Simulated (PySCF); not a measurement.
**Br2 (SMILES BrBr): HF/STO-3G**

What is the vertical ionisation energy of Br2 at HF/STO-3G? The job is set up through a Python script.

The results are computed with PySCF 2.14.0.

3 further runs of the same task are left out: 3 set aside as unsound or not needed.

**Experimental background.**

Measured properties of the free Br₂ molecule

All values concern gaseous Br₂, and all except those from [15] are compiled in reference works. The equilibrium bond length of the ground state, from molecular spectroscopy, is 228.10 pm [2]. The rotational constants are Bₑ = 0.082107 cm⁻¹ and B₀ = 0.081948 cm⁻¹ [6]. For ⁷⁹Br₂ the harmonic wavenumber ωₑ is 325.321 cm⁻¹ from molecular spectroscopy [2] and 325.26 ± 0.1 cm⁻¹ from resonance Raman scattering of the gas [7]. Another compiled harmonic value is 323.2 cm⁻¹ [8]. The isotopologue matters at this level, since ωₑ of ⁷⁹Br⁸¹Br lies about 2 cm⁻¹ below that of ⁷⁹Br₂.

The spectroscopic dissociation energy D₀ is 1.9707 eV [2]. Spin-orbit coupling stabilises the separated atoms more than the molecule and lowers this energy by roughly 0.3 eV, which is decisive for a calculation that omits it; zero-point motion takes off a further 0.02 eV. At 298 K the bond dissociation energy is given as 46.1 kcal/mol [1] and 193 kJ/mol [3], which agree after conversion.

The formation enthalpy of the gas is 30.91 kJ/mol at 298 K, relative to liquid bromine [4], and 10.922 ± 0.03 kcal/mol at 0 K [5], where the stable element is solid. Both therefore include the cohesion of a condensed phase.

The first ionisation potential is 10.52 eV [12], and the average dipole polarizability is 7.02 × 10⁻²⁴ cm³ [11].

Two Rydberg states were reached from the ground state by (2+1) REMPI in a supersonic jet in helium, at a rotational temperature of about 25 K. The v = 1 level of [²Π₁/₂]c 5d; 0g⁺ was excited at a two-photon energy of about 81405 cm⁻¹ [15]. For the v = 2 level of [²Π₃/₂]c 6d; 0g⁺ the one-photon energy was 40666.5 cm⁻¹ [15], and the transition takes two such photons. These are energies of single vibronic levels, not vertical excitation energies.

Two other bond lengths are 2.284 Å [10] and an average length of 2.286 Å [9]; the equilibrium length above is the one to compare with a calculated energy minimum.

The electron affinity is less certain. It is given as 2.6 eV [14] and 2.53 eV [13], the latter an older value that later measurements place slightly lower.

An absorption maximum of 483 nm is given for ⁷⁹Br₂ [7]. It belongs to the ³Π(0u⁺) component and is not the maximum of the visible band as a whole, which lies near 415 nm.

Sources

[1] a printed reference work, on bond dissociation energies of gaseous molecules
[2] a printed reference work, on vibration-rotation spectra and constants of diatomic molecules
[3] a printed reference work, on chemical bond energies of small molecules
[4] a printed reference work, on standard thermodynamic data and third law
[5] a printed reference work, on enthalpies of formation of small gas molecules
[6] a printed reference work, on rotational constants and moments of inertia of molecules
[7] a printed reference work, on resonance Raman spectroscopy of diatomic species
[8] a printed reference work, on vibrational spectra and constants of diatomic molecules
[9] a printed reference work, on bond lengths and bond energies of small molecules
[10] a printed reference work, on preparation and properties of halogen fluorides
[11] a printed reference work, on average electric dipole polarizabilities of molecules
[12] a printed reference work, on ionic radii, ionisation potentials and electron affinities
[13] a printed reference work, on electron affinities and ionization energies of molecules
[14] a printed reference work, on molecular dipole moments, polarizabilities and electron affinities
[15] "Predissociation Dynamics of Br2 in the [2Π1/2]c5d; 0g+ and [2Π3/2]c6d; 0g+ Rydberg States by Velocity Map Imaging Study" (2022, doi:10.1021/acsomega.2c02921)

The runs below aren't set against these values.

## Step 1: Starting point

Br2 has 2 atoms, charge 0, and is taken as a singlet. SMILES: `BrBr`. Geometry: relaxed at PBE0-D4/def2-TZVP.

Bond lengths: Br1–Br2 2.281 Å.

## Step 2: The energy at HF/STO-3G

File job.py:

```python
from pyscf import gto

mol = gto.M(
    atom='''
Br     1.838666    -0.614898     0.942066
Br    -1.838666     0.614898    -0.942066
''',
    max_memory=1860,
    spin=0,
    basis='sto-3g',
    verbose=3,
    charge=0,
    unit='bohr',
)

mf = mol.RHF()
mf.conv_tol = 1e-10
mf.kernel()
if not mf.converged:
    mf = mf.newton().run(mf.mo_coeff, mf.mo_occ)

e_tot = mf.e_tot
print('E(%s) = %.9f' % ('HF', e_tot))
```

Started as:

```console
$ OMP_NUM_THREADS=1 python job.py
```

Standard output:

```text
converged SCF energy = -5089.32785646839
E(HF) = -5089.327856468
```

Wall time 0.62 s (1 thread of Arm Neoverse V2, shared host); peak memory 0.12 GiB.

## Step 3: The doublet cation

File input.py:

```python
from pyscf import gto, scf

mol = gto.M(
    atom=[
    ('Br', (0.972980, -0.325390, 0.498520)),
    ('Br', (-0.972980, 0.325390, -0.498520)),
],
    max_memory=1860,
    basis='sto-3g',
    charge=1,
    spin=1,
    verbose=4,
)

mf = scf.UHF(mol)
mf.conv_tol = 1e-10
mf.kernel()
if not mf.converged:
    mf = mf.newton().run(mf.mo_coeff, mf.mo_occ)

e_final = mf.e_tot
print('E = %.10f Eh' % e_final)
```

Started as:

```console
$ OMP_NUM_THREADS=1 python input.py
```

Standard output:

```text
PySCF version 2.14.0

[INPUT] num. atoms = 2
[INPUT] num. electrons = 69
[INPUT] charge = 1
[INPUT] spin (= nelec alpha-beta = 2S) = 1
[INPUT] symmetry False subgroup None
[INPUT] Mole.unit = angstrom
[INPUT] Symbol           X                Y                Z      unit          X                Y                Z       unit  Magmom
[INPUT]  1 Br     0.972980000000  -0.325390000000   0.498520000000 AA    1.838665724679  -0.614897983672   0.942066267618 Bohr   0.0
[INPUT]  2 Br    -0.972980000000   0.325390000000  -0.498520000000 AA   -1.838665724679   0.614897983672  -0.942066267618 Bohr   0.0

nuclear repulsion = 284.153756979729
number of shells = 16
number of NR pGTOs = 108
number of NR cGTOs = 36
basis = sto-3g
ecp = {}

******** <class 'pyscf.scf.uhf.UHF'> ********
method = UHF
initial guess = minao
damping factor = 0
level_shift factor = 0
DIIS = <class 'pyscf.scf.diis.CDIIS'>
diis_start_cycle = 1
diis_space = 8
diis_damp = 0
SCF conv_tol = 1e-10
SCF conv_tol_grad = None
SCF max_cycles = 50
direct_scf = True
direct_scf_tol = 1e-13
number electrons alpha = 35  beta = 34
Set gradient conv threshold to 1e-05
init E= -5081.71048523706
[... the frontier-level lines of each cycle are left out ...]


cycle= 1 E= -5089.01387790252  delta_E= -7.3  |g|= 0.112  |ddm|= 1.66
cycle= 2 E= -5089.01835068614  delta_E= -0.00447  |g|= 0.0113  |ddm|= 0.116
cycle= 3 E= -5089.0184871483  delta_E= -0.000136  |g|= 0.00187  |ddm|= 0.0253
cycle= 4 E= -5089.01849259035  delta_E= -5.44e-06  |g|= 0.000421  |ddm|= 0.00559
cycle= 5 E= -5089.01849293824  delta_E= -3.48e-07  |g|= 1.99e-05  |ddm|= 0.00174
cycle= 6 E= -5089.018492939  delta_E= -7.6e-10  |g|= 2.12e-07  |ddm|= 8.4e-05
cycle= 7 E= -5089.018492939  delta_E= 3.64e-12  |g|= 1.67e-08  |ddm|= 1.79e-07
Extra cycle  E= -5089.018492939  delta_E= -1.82e-12  |g|= 2.85e-09  |ddm|= 1.14e-08
converged SCF energy = -5089.018492939  <S^2> = 0.75057576  2S+1 = 2.0005757
E = -5089.0184929390 Eh
```

Wall time 0.56 s (1 thread of Arm Neoverse V2, shared host); peak memory 0.1 GiB.

## Step 4: Results

At HF/STO-3G:

| quantity | value |
| --- | --- |
| singlet Br2: total energy | -5089.32786 Eh |
| singlet Br2: dipole moment | 0.00 D |
| singlet Br2: HOMO energy | -8.44 eV |
| singlet Br2: LUMO energy | 4.50 eV |
| singlet Br2: HOMO–LUMO gap | 12.94 eV |
| doublet cation: total energy | -5089.01849 Eh |
| doublet cation: HOMO energy (highest over α and β) | -16.86 eV |
| doublet cation: LUMO energy (lowest over α and β) | -8.39 eV |
| doublet cation: ⟨S²⟩ | 0.751 |
| vertical ionisation energy (to the doublet cation) | 8.418 eV |

What this shows: Removing an electron at fixed nuclei costs 8.42 eV (194 kcal/mol). The negative HOMO energy of the first species, 8.44 eV, lies 0.02 eV above that difference. In a minimal basis such a difference can be off by several eV, whatever the method.
